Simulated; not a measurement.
# Silane (SiH₄): vertical ionisation energy

Aim: the vertical ionisation energy of silane (SiH₄), as cation minus neutral at the neutral's geometry, on several levels, and how well −ε(HOMO) stands in for it.

Program: an electronic-structure code, Gaussian basis. Level of theory: unrestricted cation, the program's frozen cores in correlated methods. These are calculated values, not measurements.

The runs, in order: UKS PBE-D4/def2-TZVPP; UKS r2SCAN-D4/def2-TZVPP; UKS PBE0-D4/def2-TZVPP; UKS B3LYP-D4/def2-TZVPP; UKS wB97X-V/def2-TZVPP; UKS wB97M-V/def2-TZVPP; UKS B2PLYP/def2-TZVPP; UHF-CCSD(T)/def2-TZVPP; UHF-CCSD(T)/def2-QZVPP; extrapolation to the limit; then −ε(HOMO) from the neutral's earlier runs with LDA (SPW92), PBE-D4, revPBE-D4, BLYP-D4, r2SCAN-D4, B97M-V, PBE0-D4, B3LYP-D4, r2SCANh-D4, r2SCAN0-D4, HSE06-D4, BHLYP-D4, CAM-B3LYP-D4, LC-ωPBE, ωB97X-V, ωB97M-V.

**What is known from experiment.**

All values here are for the gas-phase molecule and come from reference works, so they suit general comparison rather than fine tests. The Si–H bond length is given as 1.480 ± 0.005 Å [3], with 1.479 Å [1] and 1.481 Å [2] beside it.

The vibrational fundamentals include the symmetric stretch ν₁ (a₁) at 2187.0 cm⁻¹, the antisymmetric stretch ν₃ (t₂) at 2190.6 cm⁻¹ and the bend ν₄ (t₂) at 914.2 cm⁻¹ [7]. Anharmonicity puts the observed stretches roughly 80 cm⁻¹ below harmonic frequencies, far more than the gap between the two.

The standard enthalpy of formation of the gas is 34.3 kJ/mol [4]; another compilation gives 8.2 kcal/mol at 298.15 K [6], which is the same value within rounding. Relative to a static reaction energy from solid silicon and H₂, zero-point motion raises the enthalpy by about 20 kJ/mol, and thermal terms at room temperature lower it by about 10 kJ/mol.

The first ionisation energy is 11.00 ± 0.02 eV [10]. This corresponds to the adiabatic threshold; vertical ionisation lies more than 1 eV higher, because the cation distorts strongly from the tetrahedral shape.

For the Si 2p core level, Rydberg series limits in soft X-ray absorption lie at 107.2 eV (2p₃/₂) and 107.8 eV (2p₁/₂) [9]. The difference of 0.6 eV is the spin-orbit splitting. Photoelectron spectroscopy gives a Si 2p binding energy of 107.1 eV [12], slightly below both limits.

Gas-kinetic measurements give Arrhenius activation energies for hydrogen abstraction. For attack by CF₃ they are 4.9 kcal/mol with SiH₄ and 6.0 kcal/mol with SiD₄; for CH₃ they are 6.9 and 8.2 kcal/mol [8]. Deuteration thus raises the activation energy by 1.1 and 1.3 kcal/mol, in the direction expected from the lower zero-point energy of the Si–D bond. These are fitted rate parameters, not classical barrier heights.

The remaining values are less secure. The bend ν₂ (e) is listed at 974.6 cm⁻¹ [7], a little above the usual value of about 970 cm⁻¹. Stretching frequencies of 2180 cm⁻¹ (symmetric) and 2183 cm⁻¹ (antisymmetric) [1] are old and several cm⁻¹ too low. A formation enthalpy of 30.54 kJ/mol [5] is likewise an older figure, below the now usual 34 kJ/mol. The average dipole polarizability of 5.44 × 10⁻²⁴ cm³ [11] is unusually high, the usual value being about 4.8 × 10⁻²⁴ cm³.

Sources

[1] a printed reference work, on XH stretching frequencies of simple hydrides
[2] a printed reference work, on equilibrium geometries of small hydride molecules
[3] a printed reference work, on bond lengths and angles of inorganic molecules
[4] a printed reference work, on standard thermodynamic data of inorganic substances
[5] a printed reference work, on standard thermochemical data of inorganic and organic substances
[6] a printed reference work, on standard thermochemical properties of inorganic compounds
[7] a printed reference work, on vibrational frequencies of small polyatomic molecules
[8] a printed reference work, on gas-phase hydrogen abstraction by radicals from silanes
[9] a printed reference work, on synchrotron absorption and photoionization spectroscopy of molecules
[10] a printed reference work, on ionisation energies of gas-phase atoms and small molecules
[11] a printed reference work, on average electric dipole polarizabilities of molecules
[12] a printed reference work, on core-level binding energies from photoelectron spectroscopy

This is context; the session makes no direct comparison.

### 1 Structure used throughout

All runs share one geometry, relaxed beforehand with PBE0-D4 in a triple-zeta def2 set.

SMILES `[SiH4]`, 5 atoms, charge 0, spin multiplicity 1.

Atoms are counted from 1 here; the program's logs count them from 0.

Bond lengths: Si1–H2 1.485 Å, Si1–H3 1.485 Å, Si1–H4 1.485 Å, Si1–H5 1.485 Å. Angles: H2–Si1–H3 109.5°, H2–Si1–H4 109.5°, H2–Si1–H5 109.5°, H3–Si1–H4 109.5°, H3–Si1–H5 109.5°, H4–Si1–H5 109.5°.

Coordinates:

| atom | x (Å) | y (Å) | z (Å) |
| --- | --- | --- | --- |
| Si1 | 0.00000 | 0.00003 | -0.00007 |
| H2 | 0.96763 | -0.68844 | 0.89087 |
| H3 | -1.33104 | 0.04494 | 0.65600 |
| H4 | -0.10508 | -0.74035 | -1.28265 |
| H5 | 0.46849 | 1.38384 | -0.26416 |

### 2 Cation, UKS PBE-D4/def2-TZVPP

The input, in.yaml:

```yaml
crystal:
  periodic: [false, false, false]
  atoms:
    - {symbol: Si, position_ang: [-0.000002, 0.000025, -0.000066]}
    - {symbol: H, position_ang: [0.967630, -0.688444, 0.890873]}
    - {symbol: H, position_ang: [-1.331043, 0.044935, 0.655998]}
    - {symbol: H, position_ang: [-0.105079, -0.740349, -1.282645]}
    - {symbol: H, position_ang: [0.468493, 1.383843, -0.264159]}
basis:
  gaussian: {orbitals: def2-TZVPP}
total_charge: 1
magnetization: {spin_polarized: true, initial_magnetization: 1}
hamiltonian: {xc: pbe, dispersion: d4}
```

The run is started by

```bash
> dft run in.yaml --threads 2 --pin off --events-out ev --progress --plain --max-ram 32768MiB --backend cpu
```

The log of the run:

```text
Functional definition: PBE
  name "PBE"
  cite "Perdew, Burke & Ernzerhof, Phys. Rev. Lett. 77, 3865 (1996) doi:10.1103/PhysRevLett.77.3865"
  parent pbe
  parameter kappa = 0.804
  parameter beta = 0.06672455060314922
  exchange = pbe_x(kappa = kappa, mu = beta*pi^2/3)
  correlation = pbe_c(beta = beta)
524 factors; their error is unknown
mean field evaluation 1: about -7924.5043 eV, gradient 1.3e1 eV
mean field evaluation 2: about -7922.9757 eV, gradient 1.9e1 eV
mean field evaluation 4: about -7924.9818 eV, gradient 9.7e0 eV
mean field evaluation 8: about -7925.2439 eV, gradient 7.8e0 eV
mean field evaluation 16: about -7926.0227 eV, gradient 1.5e-5 eV
mean field evaluation 32: about -7925.9477 eV, gradient 2.6e0 eV
mean field -7926.02272516 eV, -291.2759626986 hartree, gradient 1.5e-5 eV, S^2 0.755195; 4 other end points of the search recorded, 0 dependent functions left out
reference -7926.02276094 eV, -291.2759640134 hartree; 9, 8 occupied and 89, 90 virtual orbitals, 524 factors
Total energy: -7926.04599316 eV, -291.2768177815 hartree
```

Wall time 4.3 s (2 threads, shared host).

Less the neutral's -7938.1952 eV (earlier run), this gives 12.149 eV. ⟨S²⟩ = 0.755.

### 3 Cation, UKS r2SCAN-D4/def2-TZVPP

in.yaml, as its differences from that of step 2:

```diff
@@ -12,2 +12,2 @@
 magnetization: {spin_polarized: true, initial_magnetization: 1}
-hamiltonian: {xc: pbe, dispersion: d4}
+hamiltonian: {xc: r2scan, dispersion: d4}
```

The command is unchanged.

The log of the run:

```text
Functional definition: r2SCAN
  name "r2SCAN"
  cite "Furness, Kaplan, Ning, Perdew & Sun, J. Phys. Chem. Lett. 11, 8208 (2020) doi:10.1021/acs.jpclett.0c02405"
  cite "Furness, Kaplan, Ning, Perdew & Sun, J. Phys. Chem. Lett. 11, 9248 (2020) doi:10.1021/acs.jpclett.0c03077"
  parent r2scan
  parameter k0 = 0.174
  parameter k1 = 0.065
  parameter a1 = 4.9479
  exchange = r2scan_x(k0 = k0, k1 = k1, a1 = a1)
  correlation = r2scan_c
524 factors; their error is unknown
mean field evaluation 1: about -7928.2798 eV, gradient 1.2e1 eV
mean field evaluation 2: about -7926.9499 eV, gradient 1.7e1 eV
mean field evaluation 4: about -7928.5381 eV, gradient 9.3e0 eV
mean field evaluation 8: about -7929.4609 eV, gradient 1.2e0 eV
mean field evaluation 16: about -7929.4593 eV, gradient 5.2e-2 eV
mean field evaluation 32: about -7929.2640 eV, gradient 3.1e-1 eV
mean field -7929.45934914 eV, -291.4022563005 hartree, gradient 2.4e-5 eV, S^2 0.763717; 4 other end points of the search recorded, 0 dependent functions left out
reference -7929.45936199 eV, -291.4022567725 hartree; 9, 8 occupied and 89, 90 virtual orbitals, 524 factors
Total energy: -7929.46451539 eV, -291.4024461564 hartree
```

Run time: 8 s. Hardware: 2 threads, shared host.

Less the neutral's -7941.7670 eV (earlier run), this gives 12.302 eV. ⟨S²⟩ = 0.764.

### 4 Cation, UKS PBE0-D4/def2-TZVPP

in.yaml, as its differences from that of step 3:

```diff
@@ -12,2 +12,2 @@
 magnetization: {spin_polarized: true, initial_magnetization: 1}
-hamiltonian: {xc: r2scan, dispersion: d4}
+hamiltonian: {xc: pbe0, dispersion: d4}
```

The command is unchanged.

The log of the run:

```text
Functional definition: PBE0
  name "PBE0"
  cite "Adamo & Barone, J. Chem. Phys. 110, 6158 (1999) doi:10.1063/1.478522"
  cite "Perdew, Burke & Ernzerhof, Phys. Rev. Lett. 77, 3865 (1996) doi:10.1103/PhysRevLett.77.3865"
  parent pbe
  parameter a = 0.25
  parameter kappa = 0.804
  parameter beta = 0.06672455060314922
  exchange = (1 - a)*pbe_x(kappa = kappa, mu = beta*pi^2/3) + a*exact_x
  correlation = pbe_c(beta = beta)
527 factors; their error is unknown
mean field evaluation 1: about -7925.7287 eV, gradient 1.0e1 eV
mean field evaluation 2: about -7926.2517 eV, gradient 7.5e0 eV
mean field evaluation 4: about -7926.5831 eV, gradient 9.4e-1 eV
mean field evaluation 8: about -7926.6377 eV, gradient 5.2e-1 eV
mean field evaluation 16: about -7926.6755 eV, gradient 3.6e-3 eV
mean field evaluation 32: about -7926.5494 eV, gradient 2.6e-1 eV
mean field -7926.67548096 eV, -291.2999510315 hartree, gradient 3.1e-5 eV, S^2 0.762136; 2 other end points of the search recorded, 0 dependent functions left out
reference -7926.67550758 eV, -291.2999520098 hartree; 9, 8 occupied and 89, 90 virtual orbitals, 527 factors
Total energy: -7926.69446963 eV, -291.3006488523 hartree
```

Wall time 2.5 s (2 threads, shared host).

The neutral molecule at this level: -7939.1365 eV. Difference: 12.442 eV. ⟨S²⟩ = 0.762.

### 5 Cation, UKS B3LYP-D4/def2-TZVPP

in.yaml, as its differences from that of step 4:

```diff
@@ -12,2 +12,2 @@
 magnetization: {spin_polarized: true, initial_magnetization: 1}
-hamiltonian: {xc: pbe0, dispersion: d4}
+hamiltonian: {xc: {name: B3LYP}, dispersion: d4}
```

Launched as before.

The log of the run, shortened:

```text
Functional definition: B3LYP
  name "B3LYP"
  cite "Stephens, Devlin, Chabalowski & Frisch, J. Phys. Chem. 98, 11623 (1994) doi:10.1021/j100096a001"
  cite "Becke, Phys. Rev. A 38, 3098 (1988) doi:10.1103/PhysRevA.38.3098"
  cite "Lee, Yang & Parr, Phys. Rev. B 37, 785 (1988) doi:10.1103/PhysRevB.37.785"
  cite "Vosko, Wilk & Nusair, Can. J. Phys. 58, 1200 (1980) doi:10.1139/p80-159"
[...]
527 factors; their error is unknown
[...]
mean field -7931.01001028 eV, -291.4592420461 hartree, gradient 2.9e-5 eV, S^2 0.760040; 4 other end points of the search recorded, 0 dependent functions left out
reference -7931.01022221 eV, -291.4592498343 hartree; 9, 8 occupied and 89, 90 virtual orbitals, 527 factors
Total energy: -7931.04807310 eV, -291.4606408291 hartree
```

Run time: 4.7 s. Hardware: 2 threads, shared host.

Less the neutral's -7943.5390 eV (earlier run), this gives 12.491 eV. ⟨S²⟩ = 0.760.

### 6 Cation, UKS wB97X-V/def2-TZVPP

in.yaml, as its differences from that of step 5:

```diff
@@ -12,2 +12,2 @@
 magnetization: {spin_polarized: true, initial_magnetization: 1}
-hamiltonian: {xc: {name: B3LYP}, dispersion: d4}
+hamiltonian: {xc: {name: wB97X-V}}
```

Same command.

The log of the run, shortened:

```text
Functional definition: wB97X-V
  name "wB97X-V"
  cite "Mardirossian & Head-Gordon, Phys. Chem. Chem. Phys. 16, 9904 (2014) doi:10.1039/C3CP54374A"
  cite "Becke, J. Chem. Phys. 107, 8554 (1997) doi:10.1063/1.475007"
  cite "Vydrov & Van Voorhis, J. Chem. Phys. 133, 244103 (2010) doi:10.1063/1.3521275"
[...]
      + integral(e_c_pw_opposite_spin*poly(b97_u_opposite, cos0, cos1)) + vv10(b, c)
527 factors; their error is unknown
136 factors; integrals over basis functions are off by at most 1.1e-5 eV
[...]
mean field -7928.70840689 eV, -291.3746596816 hartree, gradient 4.2e-6 eV, S^2 0.763168; 4 other end points of the search recorded, 0 dependent functions left out
reference -7928.70840540 eV, -291.3746596270 hartree; 9, 8 occupied and 89, 90 virtual orbitals, 527 factors
Total energy: -7928.70840540 eV, -291.3746596270 hartree
```

It took 13 s on 2 threads, shared host.

Less the neutral's -7941.3812 eV (earlier run), this gives 12.673 eV. ⟨S²⟩ = 0.763.

### 7 Cation, UKS wB97M-V/def2-TZVPP

in.yaml, as its differences from that of step 6:

```diff
@@ -12,2 +12,2 @@
 magnetization: {spin_polarized: true, initial_magnetization: 1}
-hamiltonian: {xc: {name: wB97X-V}}
+hamiltonian: {xc: {name: wB97M-V}}
```

Same command.

The log of the run, shortened:

```text
Functional definition: wB97M-V
  name "wB97M-V"
  cite "Mardirossian & Head-Gordon, J. Chem. Phys. 144, 214110 (2016) doi:10.1063/1.4952647"
  cite "Becke, J. Chem. Phys. 107, 8554 (1997) doi:10.1063/1.475007"
  cite "Vydrov & Van Voorhis, J. Chem. Phys. 133, 244103 (2010) doi:10.1063/1.3521275"
  # Of w^i u^j: cxij and so on, Table III.
[...]
  gx(w, u) = 1 - cx + cx01*u + cx10*w
  gss(w, u) = css00 + css04*u^4 + css10*w + css20*w^2 + css43*w^4*u^3
  gos(w, u) = cos00 + cos10*w + (cos20 + cos21*u)*w^2 + (cos60 + cos61*u)*w^6
[...]
      + integral(e_c_pw_mod_opposite_spin*gos(b97_w_opposite, b97_u_opposite)) + vv10(b, c)
527 factors; their error is unknown
136 factors; integrals over basis functions are off by at most 1.1e-5 eV
[...]
mean field -7928.95490845 eV, -291.3837184468 hartree, gradient 3.3e-5 eV, S^2 0.757682; 4 other end points of the search recorded, 0 dependent functions left out
reference -7928.95494997 eV, -291.3837199728 hartree; 9, 8 occupied and 89, 90 virtual orbitals, 527 factors
Total energy: -7928.95494997 eV, -291.3837199728 hartree
```

It took 11 s on 2 threads, shared host.

The neutral molecule at this level: -7941.5440 eV. Difference: 12.589 eV. ⟨S²⟩ = 0.758.

### 8 Cation, UKS B2PLYP (frozen core)/def2-TZVPP

in.yaml, as its differences from that of step 7:

```diff
@@ -12,2 +12,2 @@
 magnetization: {spin_polarized: true, initial_magnetization: 1}
-hamiltonian: {xc: {name: wB97M-V}}
+hamiltonian: {xc: {name: B2PLYP}}
```

Launched as before.

The log of the run, shortened:

```text
Functional definition: B2PLYP
  name "B2PLYP"
  cite "Grimme, J. Chem. Phys. 124, 034108 (2006) doi:10.1063/1.2148954"
  cite "Becke, Phys. Rev. A 38, 3098 (1988) doi:10.1103/PhysRevA.38.3098"
  cite "Lee, Yang & Parr, Phys. Rev. B 37, 785 (1988) doi:10.1103/PhysRevB.37.785"
[...]
537 factors; integrals over basis functions are off by at most 7.0e-4 eV
[...]
mean field -7925.47089283 eV, -291.2556832345 hartree, gradient 4.5e-6 eV, S^2 0.777374; 4 other end points of the search recorded, 0 dependent functions left out
5 core orbitals not correlated: weight in the atoms' cores, before any rotation towards them, 1.000 or more for the frozen orbitals, at most 0.000 for the correlated occupied ones
reference -7925.47102483 eV, -291.2556880853 hartree; 4, 3 occupied and 89, 90 virtual orbitals, 537 factors
second order -3.97974380 eV of doubles, -0.00000000 eV of singles
Total energy: -7926.54555565 eV, -291.2951763647 hartree
```

It took 8.5 s on 2 threads, shared host.

The neutral molecule at this level: -7939.1886 eV. Difference: 12.643 eV. ⟨S²⟩ = 0.777.

### 9 Cation, UHF-CCSD(T)/def2-TZVPP

in.yaml, as its differences from that of step 8:

```diff
@@ -12,2 +12,3 @@
 magnetization: {spin_polarized: true, initial_magnetization: 1}
-hamiltonian: {xc: {name: B2PLYP}}
+correlation: {method: ccsd_t}
+scf: {omitted_lower_state_checks: [cluster_reference]}
```

The command is unchanged.

The log of the run, shortened:

```text
Functional definition: HF
  name "HF"
  cite "Fock, Z. Phys. 61, 126 (1930) doi:10.1007/BF01340294"
  parent pbe
[...]
537 factors; integrals over basis functions are off by at most 7.0e-4 eV
[...]
mean field -7913.59472035 eV, -290.8192419456 hartree, gradient 8.7e-6 eV, S^2 0.761550; 10 other end points of the search recorded, 0 dependent functions left out
5 core orbitals not correlated: weight in the atoms' cores, before any rotation towards them, 1.000 or more for the frozen orbitals, at most 0.000 for the correlated occupied ones
reference -7913.59472035 eV, -290.8192419456 hartree; 4, 3 occupied and 89, 90 virtual orbitals, 537 factors
second order -3.11762078 eV of doubles, -0.00000000 eV of singles
cycle   1  -3.63047097 eV  change   -5.1e-1 eV  update   6.0e-2
[...]
cycle  11  -3.89317267 eV  change   -2.7e-6 eV  update   8.3e-6
perturbative correction -0.10132006 eV, -0.0037234435 hartree
Total energy: -7917.58921308 eV, -290.9660368459 hartree
Checks for a lower state left out: cluster_reference
```

Run time: 10 s. Hardware: 2 threads, shared host; peak memory 0.55 GiB.

Less the neutral's -7930.3678 eV (earlier run), this gives 12.779 eV. ⟨S²⟩ = 0.762. T1 = 0.023 (report).

### 10 Cation, UHF-CCSD(T)/def2-QZVPP

in.yaml, as its differences from that of step 9:

```diff
@@ -9,3 +9,3 @@
 basis:
-  gaussian: {orbitals: def2-TZVPP}
+  gaussian: {orbitals: "def2-QZVPP.json"}
 total_charge: 1
```

Launched as before.

The log of the run, shortened:

```text
Functional definition: HF
  name "HF"
  cite "Fock, Z. Phys. 61, 126 (1930) doi:10.1007/BF01340294"
  parent pbe
[...]
1096 factors; integrals over basis functions are off by at most 7.2e-4 eV
[...]
mean field -7913.86104500 eV, -290.8290291960 hartree, gradient 1.6e-6 eV, S^2 0.761693; 10 other end points of the search recorded, 0 dependent functions left out
5 core orbitals not correlated: weight in the atoms' cores, before any rotation towards them, 1.000 or more for the frozen orbitals, at most 0.000 for the correlated occupied ones
reference -7913.86104500 eV, -290.8290291960 hartree; 4, 3 occupied and 181, 182 virtual orbitals, 1096 factors
second order -3.32853882 eV of doubles, -0.00000000 eV of singles
cycle   1  -3.79331923 eV  change   -4.6e-1 eV  update   5.9e-2
[...]
cycle  11  -4.05620541 eV  change   -3.2e-7 eV  update   8.7e-6
perturbative correction -0.11095060 eV, -0.0040773595 hartree
Total energy: -7918.02820101 eV, -290.9821693549 hartree
Checks for a lower state left out: cluster_reference
```

It took 61 s on 2 threads, shared host; peak memory 4.7 GiB.

The neutral molecule at this level: -7930.8356 eV. Difference: 12.807 eV. ⟨S²⟩ = 0.762. T1 = 0.023 (report).

### 11 From triple and quadruple zeta to the limit

This step is arithmetic on the last runs, with X = 3 and 4: exp(−7.88√X) for Hartree-Fock, X^−2.97 for correlation.

| level | energy at the limit (eV) |
| --- | --- |
| HF | -7913.8977 |
| MP2 | -7917.3825 |
| CCSD | -7918.0747 |
| CCSD(T) | -7918.1928 |

The neutral's limit, from its own earlier runs, is -7931.0273 eV.

### 12 Ionisation energies side by side

Differences are taken before rounding.

| method | ionisation energy (eV) | from CCSD(T)/CBS (eV) | time |
| --- | --- | --- | --- |
| PBE-D4 | 12.15 | -0.69 | 5.5 s |
| r2SCAN-D4 | 12.30 | -0.53 | 9.3 s |
| PBE0-D4 | 12.44 | -0.39 | 3.3 s |
| B3LYP-D4 | 12.49 | -0.34 | 5.9 s |
| ωB97X-V | 12.67 | -0.16 | 16 s |
| ωB97M-V | 12.59 | -0.25 | 15 s |
| B2PLYP | 12.64 | -0.19 | 10 s |
| HF/def2-TZVPP | 11.95 | -0.88 |  |
| MP2/def2-TZVPP | 12.74 | -0.10 |  |
| CCSD/def2-TZVPP | 12.78 | -0.06 |  |
| CCSD(T)/def2-TZVPP | 12.78 | -0.06 | 12 s |
| CCSD(T)/CBS | 12.83 | 0 | 91 s |

Among the levels timed on like hardware and quicker than the yardstick, those that no quicker one beats, quickest first: PBE0-D4 (3.3 s, -0.39 eV); B3LYP-D4 (5.9 s, -0.34 eV); B2PLYP (10 s, -0.19 eV); CCSD(T)/def2-TZVPP (12 s, -0.06 eV).

Times add the cation's run and the neutral's; HF, MP2 and CCSD come out of the CCSD(T) runs.

Orbital estimates, from the neutral's runs:

| functional | −ε(HOMO) (eV) | by energy difference (eV) |
| --- | --- | --- |
| LDA (SPW92) | 8.52 |  |
| PBE-D4 | 8.51 | 12.15 |
| revPBE-D4 | 8.50 |  |
| BLYP-D4 | 8.43 |  |
| r2SCAN-D4 | 8.86 | 12.30 |
| B97M-V | 8.94 |  |
| PBE0-D4 | 9.86 | 12.44 |
| B3LYP-D4 | 9.66 | 12.49 |
| r2SCANh-D4 | 9.35 |  |
| r2SCAN0-D4 | 10.09 |  |
| HSE06-D4 | 9.45 |  |
| BHLYP-D4 | 11.16 |  |
| CAM-B3LYP-D4 | 11.31 |  |
| LC-ωPBE | 12.74 |  |
| ωB97X-V | 12.36 | 12.67 |
| ωB97M-V | 12.14 | 12.59 |

### 13 Results

```
                        quantity               value
  ionisation energy, CCSD(T)/CBS            12.83 eV
nearest functional by difference  ωB97X-V (-0.16 eV)
                nearest −ε(HOMO)  LC-ωPBE (-0.09 eV)
                 −ε(HOMO) of PBE             8.51 eV
                T1 of the cation               0.023
```

What this shows: By cation minus neutral, the functionals miss by 0.69 eV at most. The PBE orbital energy is 4.3 eV too small: a semilocal HOMO is no ionisation energy. Among orbital estimates LC-ωPBE comes nearest. Hartree-Fock falls 0.88 eV short, as the neutral has more correlation energy than the cation. In point group Td the highest level is often degenerate; the cation then breaks the symmetry, and the runs may pick different components.

CCSD(T)/def2-TZVPP reaches 0.06 eV from the reference in 12 s, where CCSD(T)/CBS took 91 s; the quickest level in the cost chart, PBE0-D4, takes 3.3 s and misses by 0.39 eV.
